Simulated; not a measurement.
# KF: the potential curve near its minimum

The task, for KF: the potential curve near its minimum.

Computed with an electronic-structure code (the levels named in each step, unless a step's input says otherwise).

**The experiment to reproduce.**

Gaseous potassium fluoride: measured values for comparison with calculation

These values describe the free diatomic molecule KF, not the rock-salt solid, and all come from reference works.

The equilibrium bond length is 217.2 pm [3]. As an Re value, it can be set directly against the minimum of a computed potential curve.

The electric dipole moment is given as 28.68 × 10⁻³⁰ C m [3] and as 8.60 D [4]. The two are the same to the precision quoted, and they test how well a calculation describes charge transfer and polarisation of the ions.

The stretching frequency is 426.0 cm⁻¹ [3]. The source calls it a fundamental, but it is probably the harmonic constant ωe, which is the value to set against a harmonic calculation. The fundamental of this molecule lies lower than ωe by roughly 5 cm⁻¹.

For dissociation into neutral gaseous atoms, the bond energy at 298 K is 118.1 kcal/mol [1], a figure also given simply as the K–F bond energy [2]. A De of 490 kJ/mol, again to neutral atoms, lies about 4 kJ/mol lower after conversion [3]. A computed energy for separation into K⁺ and F⁻ is a different quantity.

The enthalpy of formation of the gas from the elements at 298.15 K is −77.2 kcal/mol [5]. This is an old compiled value, better suited to a consistency check than to a fine test of a thermochemical method.

Sources

[1] a printed reference work, on bond dissociation energies of gaseous molecules
[2] a printed reference work, on lone pairs, electronegativity and diatomic bond energies
[3] a printed reference work, on ionic bonding in gas-phase alkali halide molecules
[4] a printed reference work, on bond lengths and dipole moments of small molecules
[5] a printed reference work, on thermodynamic tables of gaseous halides and elements

The values used for the comparison:

From Liu, Meijer, Perez-Rios, Phys. Chem. Chem. Phys. 22 (2020) 24191, for the gas of FK: dipole moment 8.59255 D.

From a printed reference work, textbook, for the gas of FK: vibrational band 426 cm⁻¹.

How close the calculation comes is told below.

## Step 1: Starting point

Bond lengths: F1–K2 2.024 Å.

As a file:

```xyz
2

F     0.0000    0.0000    0.0000
K     0.0000    0.0000    2.0238
```

## Step 2: A rough first relaxation, PBE-D4/def2-SVP

This run stands in another session on the same molecule. It ended at:

```xyz
2

F     0.0000    0.0000   -0.0612
K     0.0000    0.0000    2.0850
```

## Step 3: Relaxation, PBE0-D4/def2-TZVPP

This run stands in another session on the same molecule. It ended at:

```xyz
2

F     0.0000    0.0000   -0.0823
K     0.0000    0.0000    2.1061
```

## Step 4: Bond length 1.9258 Å, PBE0-D4/def2-QZVPP

Input file input.yaml:

```yaml
crystal:
  periodic: [false, false, false]
  atoms:
    - { symbol: F, position_ang: [0.0, 0.0, 0.0] }
    - { symbol: K, position_ang: [0.0, 0.0, 1.9258] }
basis:
  gaussian: { orbitals: def2-QZVPP.json }
hamiltonian:
  xc: pbe0
  dispersion: d4
```

Started as:

```
dft run input.yaml --threads 2 --pin off --max-ram 5120MiB --backend cpu --events-out ev --progress --plain --runs-dir out
```

What it wrote, cut to the lines that bear on the results:

```text
Warning: RAYON_NUM_THREADS=2 ignored (pool sized by the plan → 2); use --threads N
[...]
Functional definition: PBE0
[...]
632 factors; their error is unknown
[...]
mean field -19037.04811583 eV, -699.5986144820 hartree, gradient 1.8e-5 eV, S^2 0.000000; 0 other end points of the search recorded, 0 dependent functions left out
reference -19037.04815825 eV, -699.5986160409 hartree; 14, 14 occupied and 113, 113 virtual orbitals, 632 factors
Total energy: -19037.05935316 eV, -699.5990274462 hartree
```

It took 2.5 s on 2 threads of Intel Xeon at 2.50GHz (Skylake/Cascade Lake), shared host; peak memory 0.18 GiB.

## Step 5: Bond length 2.0133 Å, PBE0-D4/def2-QZVPP

Changes to input.yaml since step 4:

```diff
@@ -4,3 +4,3 @@
     - { symbol: F, position_ang: [0.0, 0.0, 0.0] }
-    - { symbol: K, position_ang: [0.0, 0.0, 1.9258] }
+    - { symbol: K, position_ang: [0.0, 0.0, 2.0133] }
 basis:
```

Started as:

```
dft run input.yaml --threads 2 --pin off --max-ram 5120MiB --backend cpu --events-out ev --progress --plain --runs-dir out
```

What it wrote, cut to the lines that bear on the results:

```text
Warning: RAYON_NUM_THREADS=2 ignored (pool sized by the plan → 2); use --threads N
[...]
[... 1 set-up line as earlier in the session ...]
[...]
632 factors; their error is unknown
[...]
mean field -19037.28354786 eV, -699.6072664495 hartree, gradient 3.7e-5 eV, S^2 0.000000; 0 other end points of the search recorded, 0 dependent functions left out
reference -19037.28359141 eV, -699.6072680501 hartree; 14, 14 occupied and 113, 113 virtual orbitals, 632 factors
Total energy: -19037.29470735 eV, -699.6076765532 hartree
```

Wall time 2.5 s (2 threads of Intel Xeon at 2.50GHz (Skylake/Cascade Lake), shared host); peak memory 0.18 GiB.

## Step 6: Bond length 2.0899 Å, PBE0-D4/def2-QZVPP

Changes to input.yaml since step 5:

```diff
@@ -4,3 +4,3 @@
     - { symbol: F, position_ang: [0.0, 0.0, 0.0] }
-    - { symbol: K, position_ang: [0.0, 0.0, 2.0133] }
+    - { symbol: K, position_ang: [0.0, 0.0, 2.0899] }
 basis:
```

Started as:

```
dft run input.yaml --threads 2 --pin off --max-ram 5120MiB --backend cpu --events-out ev --progress --plain --runs-dir out
```

What it wrote, cut to the lines that bear on the results:

```text
Warning: RAYON_NUM_THREADS=2 ignored (pool sized by the plan → 2); use --threads N
[...]
[... 1 set-up line as earlier in the session ...]
[...]
632 factors; their error is unknown
[...]
mean field -19037.38505457 eV, -699.6109967524 hartree, gradient 3.2e-5 eV, S^2 0.000000; 0 other end points of the search recorded, 0 dependent functions left out
reference -19037.38509925 eV, -699.6109983945 hartree; 14, 14 occupied and 113, 113 virtual orbitals, 632 factors
Total energy: -19037.39614748 eV, -699.6114044094 hartree
```

Wall time 2.4 s (2 threads of Intel Xeon at 2.50GHz (Skylake/Cascade Lake), shared host); peak memory 0.18 GiB.

## Step 7: Bond length 2.1446 Å, PBE0-D4/def2-QZVPP

Changes to input.yaml since step 6:

```diff
@@ -4,3 +4,3 @@
     - { symbol: F, position_ang: [0.0, 0.0, 0.0] }
-    - { symbol: K, position_ang: [0.0, 0.0, 2.0899] }
+    - { symbol: K, position_ang: [0.0, 0.0, 2.1446] }
 basis:
```

Started as:

```
dft run input.yaml --threads 2 --pin off --max-ram 5120MiB --backend cpu --events-out ev --progress --plain --runs-dir out
```

What it wrote, cut to the lines that bear on the results:

```text
Warning: RAYON_NUM_THREADS=2 ignored (pool sized by the plan → 2); use --threads N
[...]
[... 1 set-up line as earlier in the session ...]
[...]
632 factors; their error is unknown
[...]
mean field -19037.41322639 eV, -699.6120320478 hartree, gradient 3.1e-5 eV, S^2 0.000000; 0 other end points of the search recorded, 0 dependent functions left out
reference -19037.41327200 eV, -699.6120337237 hartree; 14, 14 occupied and 113, 113 virtual orbitals, 632 factors
Total energy: -19037.42427285 eV, -699.6124379975 hartree
```

Wall time 2.3 s (2 threads of Intel Xeon at 2.50GHz (Skylake/Cascade Lake), shared host); peak memory 0.18 GiB.

## Step 8: Bond length 2.1884 Å, PBE0-D4/def2-QZVPP

Changes to input.yaml since step 7:

```diff
@@ -4,3 +4,3 @@
     - { symbol: F, position_ang: [0.0, 0.0, 0.0] }
-    - { symbol: K, position_ang: [0.0, 0.0, 2.1446] }
+    - { symbol: K, position_ang: [0.0, 0.0, 2.1884] }
 basis:
```

Started as:

```
dft run input.yaml --threads 2 --pin off --max-ram 5120MiB --backend cpu --events-out ev --progress --plain --runs-dir out
```

What it wrote, cut to the lines that bear on the results:

```text
Warning: RAYON_NUM_THREADS=2 ignored (pool sized by the plan → 2); use --threads N
[...]
[... 1 set-up line as earlier in the session ...]
[...]
632 factors; their error is unknown
[...]
mean field -19037.41500631 eV, -699.6120974586 hartree, gradient 2.0e-5 eV, S^2 0.000000; 0 other end points of the search recorded, 0 dependent functions left out
reference -19037.41505272 eV, -699.6120991640 hartree; 14, 14 occupied and 113, 113 virtual orbitals, 632 factors
Total energy: -19037.42601658 eV, -699.6125020784 hartree
```

Run time: 2.4 s. Hardware: 2 threads of Intel Xeon at 2.50GHz (Skylake/Cascade Lake), shared host; peak memory 0.18 GiB.

## Step 9: Bond length 2.2431 Å, PBE0-D4/def2-QZVPP

Changes to input.yaml since step 8:

```diff
@@ -4,3 +4,3 @@
     - { symbol: F, position_ang: [0.0, 0.0, 0.0] }
-    - { symbol: K, position_ang: [0.0, 0.0, 2.1884] }
+    - { symbol: K, position_ang: [0.0, 0.0, 2.2431] }
 basis:
```

Started as:

```
dft run input.yaml --threads 2 --pin off --max-ram 5120MiB --backend cpu --events-out ev --progress --plain --runs-dir out
```

What it wrote, cut to the lines that bear on the results:

```text
Warning: RAYON_NUM_THREADS=2 ignored (pool sized by the plan → 2); use --threads N
[...]
[... 1 set-up line as earlier in the session ...]
[...]
632 factors; their error is unknown
[...]
mean field -19037.39638326 eV, -699.6114130740 hartree, gradient 3.7e-5 eV, S^2 0.000000; 0 other end points of the search recorded, 0 dependent functions left out
reference -19037.39643076 eV, -699.6114148196 hartree; 14, 14 occupied and 113, 113 virtual orbitals, 632 factors
Total energy: -19037.40735045 eV, -699.6118161110 hartree
```

Wall time 2.6 s (2 threads of Intel Xeon at 2.50GHz (Skylake/Cascade Lake), shared host); peak memory 0.18 GiB.

## Step 10: Bond length 2.3088 Å, PBE0-D4/def2-QZVPP

Changes to input.yaml since step 9:

```diff
@@ -4,3 +4,3 @@
     - { symbol: F, position_ang: [0.0, 0.0, 0.0] }
-    - { symbol: K, position_ang: [0.0, 0.0, 2.2431] }
+    - { symbol: K, position_ang: [0.0, 0.0, 2.3088] }
 basis:
```

Started as:

```
dft run input.yaml --threads 2 --pin off --max-ram 5120MiB --backend cpu --events-out ev --progress --plain --runs-dir out
```

What it wrote, cut to the lines that bear on the results:

```text
Warning: RAYON_NUM_THREADS=2 ignored (pool sized by the plan → 2); use --threads N
[...]
[... 1 set-up line as earlier in the session ...]
[...]
632 factors; their error is unknown
[...]
mean field -19037.34995983 eV, -699.6097070447 hartree, gradient 8.7e-5 eV, S^2 0.000000; 0 other end points of the search recorded, 0 dependent functions left out
reference -19037.35000877 eV, -699.6097088431 hartree; 14, 14 occupied and 113, 113 virtual orbitals, 632 factors
Total energy: -19037.36088088 eV, -699.6101083857 hartree
```

Wall time 2.4 s (2 threads of Intel Xeon at 2.50GHz (Skylake/Cascade Lake), shared host); peak memory 0.18 GiB.

## Step 11: Bond length 2.3854 Å, PBE0-D4/def2-QZVPP

Changes to input.yaml since step 10:

```diff
@@ -4,3 +4,3 @@
     - { symbol: F, position_ang: [0.0, 0.0, 0.0] }
-    - { symbol: K, position_ang: [0.0, 0.0, 2.3088] }
+    - { symbol: K, position_ang: [0.0, 0.0, 2.3854] }
 basis:
```

Started as:

```
dft run input.yaml --threads 2 --pin off --max-ram 5120MiB --backend cpu --events-out ev --progress --plain --runs-dir out
```

What it wrote, cut to the lines that bear on the results:

```text
Warning: RAYON_NUM_THREADS=2 ignored (pool sized by the plan → 2); use --threads N
[...]
[... 1 set-up line as earlier in the session ...]
[...]
632 factors; their error is unknown
[...]
mean field -19037.27134141 eV, -699.6068178710 hartree, gradient 4.9e-6 eV, S^2 0.000000; 0 other end points of the search recorded, 0 dependent functions left out
reference -19037.27139222 eV, -699.6068197379 hartree; 14, 14 occupied and 113, 113 virtual orbitals, 632 factors
Total energy: -19037.28222350 eV, -699.6072177804 hartree
```

Wall time 2.4 s (2 threads of Intel Xeon at 2.50GHz (Skylake/Cascade Lake), shared host); peak memory 0.18 GiB.

## Step 12: Bond length 2.4948 Å, PBE0-D4/def2-QZVPP

Changes to input.yaml since step 11:

```diff
@@ -4,3 +4,3 @@
     - { symbol: F, position_ang: [0.0, 0.0, 0.0] }
-    - { symbol: K, position_ang: [0.0, 0.0, 2.3854] }
+    - { symbol: K, position_ang: [0.0, 0.0, 2.4948] }
 basis:
```

Started as:

```
dft run input.yaml --threads 2 --pin off --max-ram 5120MiB --backend cpu --events-out ev --progress --plain --runs-dir out
```

What it wrote, cut to the lines that bear on the results:

```text
Warning: RAYON_NUM_THREADS=2 ignored (pool sized by the plan → 2); use --threads N
[...]
[... 1 set-up line as earlier in the session ...]
[...]
632 factors; their error is unknown
[...]
mean field -19037.12861572 eV, -699.6015727984 hartree, gradient 3.0e-5 eV, S^2 0.000000; 0 other end points of the search recorded, 0 dependent functions left out
reference -19037.12866952 eV, -699.6015747756 hartree; 14, 14 occupied and 113, 113 virtual orbitals, 632 factors
Total energy: -19037.13950153 eV, -699.6019728447 hartree
```

Wall time 2.2 s (2 threads of Intel Xeon at 2.50GHz (Skylake/Cascade Lake), shared host); peak memory 0.18 GiB.

## Step 13: Bond length 1.9258 Å, PBE-D4/def2-QZVPP

Input file input.yaml:

```yaml
crystal:
  periodic: [false, false, false]
  atoms:
    - { symbol: F, position_ang: [0.0, 0.0, 0.0] }
    - { symbol: K, position_ang: [0.0, 0.0, 1.9258] }
basis:
  gaussian: { orbitals: def2-QZVPP.json }
hamiltonian:
  xc: pbe
  dispersion: d4
```

Started as:

```
dft run input.yaml --threads 2 --pin off --max-ram 5120MiB --backend cpu --events-out ev --progress --plain --runs-dir out
```

What it wrote, cut to the lines that bear on the results:

```text
Warning: RAYON_NUM_THREADS=2 ignored (pool sized by the plan → 2); use --threads N
[...]
Functional definition: PBE
[...]
602 factors; their error is unknown
[...]
mean field -19035.90917690 eV, -699.5567592483 hartree, gradient 4.4e-5 eV, S^2 0.000000; 0 other end points of the search recorded, 0 dependent functions left out
reference -19035.90923563 eV, -699.5567614067 hartree; 14, 14 occupied and 113, 113 virtual orbitals, 602 factors
Total energy: -19035.92270790 eV, -699.5572565034 hartree
```

It took 1.7 s on 2 threads of Intel Xeon at 2.50GHz (Skylake/Cascade Lake), shared host; peak memory 0.14 GiB.

## Step 14: Bond length 2.0133 Å, PBE-D4/def2-QZVPP

Changes to input.yaml since step 13:

```diff
@@ -4,3 +4,3 @@
     - { symbol: F, position_ang: [0.0, 0.0, 0.0] }
-    - { symbol: K, position_ang: [0.0, 0.0, 1.9258] }
+    - { symbol: K, position_ang: [0.0, 0.0, 2.0133] }
 basis:
```

Started as:

```
dft run input.yaml --threads 2 --pin off --max-ram 5120MiB --backend cpu --events-out ev --progress --plain --runs-dir out
```

What it wrote, cut to the lines that bear on the results:

```text
Warning: RAYON_NUM_THREADS=2 ignored (pool sized by the plan → 2); use --threads N
[...]
[... 1 set-up line as earlier in the session ...]
[...]
602 factors; their error is unknown
[...]
mean field -19036.14826495 eV, -699.5655455721 hartree, gradient 3.1e-5 eV, S^2 0.000000; 0 other end points of the search recorded, 0 dependent functions left out
reference -19036.14832617 eV, -699.5655478221 hartree; 14, 14 occupied and 113, 113 virtual orbitals, 602 factors
Total energy: -19036.16169552 eV, -699.5660391366 hartree
```

Wall time 1.8 s (2 threads of Intel Xeon at 2.50GHz (Skylake/Cascade Lake), shared host); peak memory 0.13 GiB.

[end of part 1 of 3]
